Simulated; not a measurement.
# SF2 (sulfur difluoride): MP2/def2-TZVP

Aim: the vertical singlet–triplet gap of SF2 (sulfur difluoride) at MP2/def2-TZVP, from 2 runs. 

The calculation is run with an electronic-structure code.

42 further runs of the same task are left out: 42 set aside as unsound or not needed.

**Experimental background.**

Sulfur difluoride (SF$_2$), free molecule

Sulfur difluoride is a bent triatomic molecule with a singlet ground state, $\tilde{X}\,^1A_1$ [5]. The data below refer to the gas, except for one set of vibrational frequencies measured in a matrix.

Microwave spectroscopy gives an S–F bond length of $1.5921$ Å and an F–S–F angle of $98.20^\circ$, as compiled in a reference work [2]. A second compilation lists $158.8$ pm and $98^\circ$ [1]. The two lengths differ by about $0.4$ pm, while the angles agree to the nearest degree.

The electric dipole moment is tabulated as $3.50 \times 10^{-30}$ C m [3] and as $1.05$ D [4], which are the same value to the precision quoted.

For the vibrational fundamentals of the ground state, a compilation of gas-phase spectroscopy gives $840$ cm$^{-1}$ for the symmetric stretch $\nu_1$, $357$ cm$^{-1}$ for the bend $\nu_2$ and $809$ cm$^{-1}$ for the antisymmetric stretch $\nu_3$ [7]. Later high-resolution work on the gas places $\nu_3$ a few wavenumbers higher. Compiled values for the matrix-isolated molecule are $825.4$, $357.5$ and $799.2$ cm$^{-1}$ in the same order [6]. The matrix values of the two stretches are thus lower by about $15$ and $10$ cm$^{-1}$, whereas the bend is almost unchanged. Anharmonicity puts the observed stretching fundamentals below the corresponding harmonic frequencies, by roughly $10$ cm$^{-1}$.

Three $5p$ Rydberg states have been observed by mass-selective (3+1) resonance-enhanced multiphoton ionization of $^{32}$SF$_2$, made by a pulsed discharge through SF$_6$ and argon in a molecular beam [5]. Their 0–0 band origins, given as three-photon energies above the vibrationless level of the ground state, are $71837$ cm$^{-1}$ for $\tilde{K}(5p_1)$, $72134$ cm$^{-1}$ for $\tilde{L}(5p_2)$ and $72336$ cm$^{-1}$ for $\tilde{M}(5p_3)$ [5]. These are energies between vibrational levels, and neither vertical excitation energies nor maxima of one-photon absorption. The symmetric S–F stretch, read from the band intervals of each progression, is $915$ cm$^{-1}$ in $\tilde{K}$, $912$ cm$^{-1}$ in $\tilde{L}$ and $926$ cm$^{-1}$ in $\tilde{M}$ [5]. These three frequencies describe the excited states and are to be compared with calculations on those states, not on the ground state.

Sources

[1] a printed reference work, on bonding and geometry of period 3 fluorides
[2] a printed reference work, on gas-phase molecular structures of inorganic molecules
[3] a printed reference work, on dipole and quadrupole moments of gas molecules
[4] a printed reference work, on electric dipole moments of small molecules
[5] "Observation of the 5p Rydberg states of sulfur difluoride radical by resonance-enhanced multiphoton ionization spectroscopy" (2008, arXiv:0808.1200)
[6] a printed reference work, on vibrational frequencies of triatomic metal halide molecules
[7] a printed reference work, on vibrational frequencies of triatomic metal halides

The runs below aren't set against these values.

### Step 1. The structure to begin with

SF2: 3 atoms, total charge 0, spin state singlet. As SMILES, `FSF`. Geometry: relaxed at PBE0-D4/def2-TZVP.

Bond lengths: F1–S2 1.590 Å, S2–F3 1.590 Å. Angles: F1–S2–F3 98.6°.

### Step 2. A single-point energy at MP2/def2-TZVP

The input, run.yaml:

```yaml
crystal:
  periodic: [false, false, false]
  atoms:
    - {symbol: F, position_ang: [0.440140, 1.116450, 0.365400]}
    - {symbol: S, position_ang: [-0.601990, 0.126530, -0.315250]}
    - {symbol: F, position_ang: [0.161840, -1.242970, -0.050150]}
basis:
  gaussian:
    orbitals: def2-TZVP
correlation:
  method: mp2
  frozen_orbitals: {F: 1, S: 5}
accuracy: high
```

On the command line:

```
dft run run.yaml --threads 1 --pin off --max-ram 3480MiB --events-out events.jsonl --progress --plain --runs-dir runs
```

What it wrote:

```text
Warning: RAYON_NUM_THREADS=1 ignored (pool sized by the plan → 1); use --threads N
Functional definition: HF
  name "HF"
  exchange = exact_x
  correlation = 0
1532 factors; integrals over basis functions are off by at most 3.3e-9 eV
mean field evaluation 1: about -16228.3513 eV, gradient 3.1e1 eV
mean field evaluation 2: about -16228.4818 eV, gradient 3.2e1 eV
mean field evaluation 4: about -16230.1986 eV, gradient 2.9e0 eV
mean field evaluation 8: about -16230.2209 eV, gradient 1.4e-1 eV
mean field evaluation 16: about -16230.2210 eV, gradient 3.2e-8 eV
mean field -16230.22097996 eV, -596.4496197748 hartree, gradient 3.2e-8 eV, S^2 0.000000; 0 other end points of the search recorded, 0 dependent functions left out
7 core orbitals not correlated: weight in the atoms' cores, before any rotation towards them, 1.000 or more for the frozen orbitals, at most 0.000 for the correlated occupied ones
reference -16230.22097996 eV, -596.4496197748 hartree; 10, 10 occupied and 82, 82 virtual orbitals, 1532 factors
second order -18.16199298 eV of doubles, -0.00000000 eV of singles
Total energy: -16248.38297295 eV, -597.1170607063 hartree
```

It took 2.6 s on 1 thread of Arm Neoverse V1, shared host; peak memory 0.21 GiB.

### Step 3. The triplet

The input, input.yaml:

```yaml
crystal:
  periodic: [false, false, false]
  atoms:
    - {symbol: F, position_ang: [0.440140, 1.116450, 0.365400]}
    - {symbol: S, position_ang: [-0.601990, 0.126530, -0.315250]}
    - {symbol: F, position_ang: [0.161840, -1.242970, -0.050150]}
basis:
  gaussian:
    orbitals: def2-TZVP
magnetization:
  spin_polarized: true
  initial_magnetization: 2
correlation:
  method: mp2
  frozen_orbitals: {F: 1, S: 5}
accuracy: high
```

On the command line:

```
dft run input.yaml --threads 1 --pin off --max-ram 3480MiB --events-out events.jsonl --progress --plain --runs-dir runs
```

What it wrote:

```text
Warning: RAYON_NUM_THREADS=1 ignored (pool sized by the plan → 1); use --threads N
[... 4 set-up lines as earlier in the session ...]
1532 factors; integrals over basis functions are off by at most 3.3e-9 eV
mean field evaluation 1: about -16225.5982 eV, gradient 2.3e1 eV
mean field evaluation 2: about -16225.6129 eV, gradient 2.3e1 eV
mean field evaluation 4: about -16227.6486 eV, gradient 3.0e0 eV
mean field evaluation 8: about -16227.7313 eV, gradient 1.8e-1 eV
mean field evaluation 16: about -16227.7319 eV, gradient 2.6e-8 eV
mean field -16227.73191281 eV, -596.3581482439 hartree, gradient 2.5e-8 eV, S^2 2.030828; 3 other end points of the search recorded, 0 dependent functions left out
7 core orbitals not correlated: weight in the atoms' cores, before any rotation towards them, 1.000 or more for the frozen orbitals, at most 0.000 for the correlated occupied ones
reference -16227.73191281 eV, -596.3581482439 hartree; 11, 9 occupied and 81, 83 virtual orbitals, 1532 factors
second order -17.90284757 eV of doubles, -0.00000000 eV of singles
Total energy: -16245.63476038 eV, -597.0160657571 hartree
```

It took 5.1 s on 1 thread of Arm Neoverse V1, shared host; peak memory 0.25 GiB.

### Step 4. Results

At MP2/def2-TZVP, 7 core orbitals frozen:

| quantity | value |
| --- | --- |
| singlet: total energy | -597.11706 Eh |
| singlet: correlation energy (7 core orbitals frozen) | -667.4 mEh |
| triplet: total energy | -597.01607 Eh |
| triplet: correlation energy (7 core orbitals frozen) | -657.9 mEh |
| triplet: ⟨S²⟩ of the reference determinant | 2.031 |
| vertical energy of the triplet above the singlet | 2.748 eV |

**Reading.** At this shape the triplet lies 2.75 eV (63 kcal/mol) above the singlet.
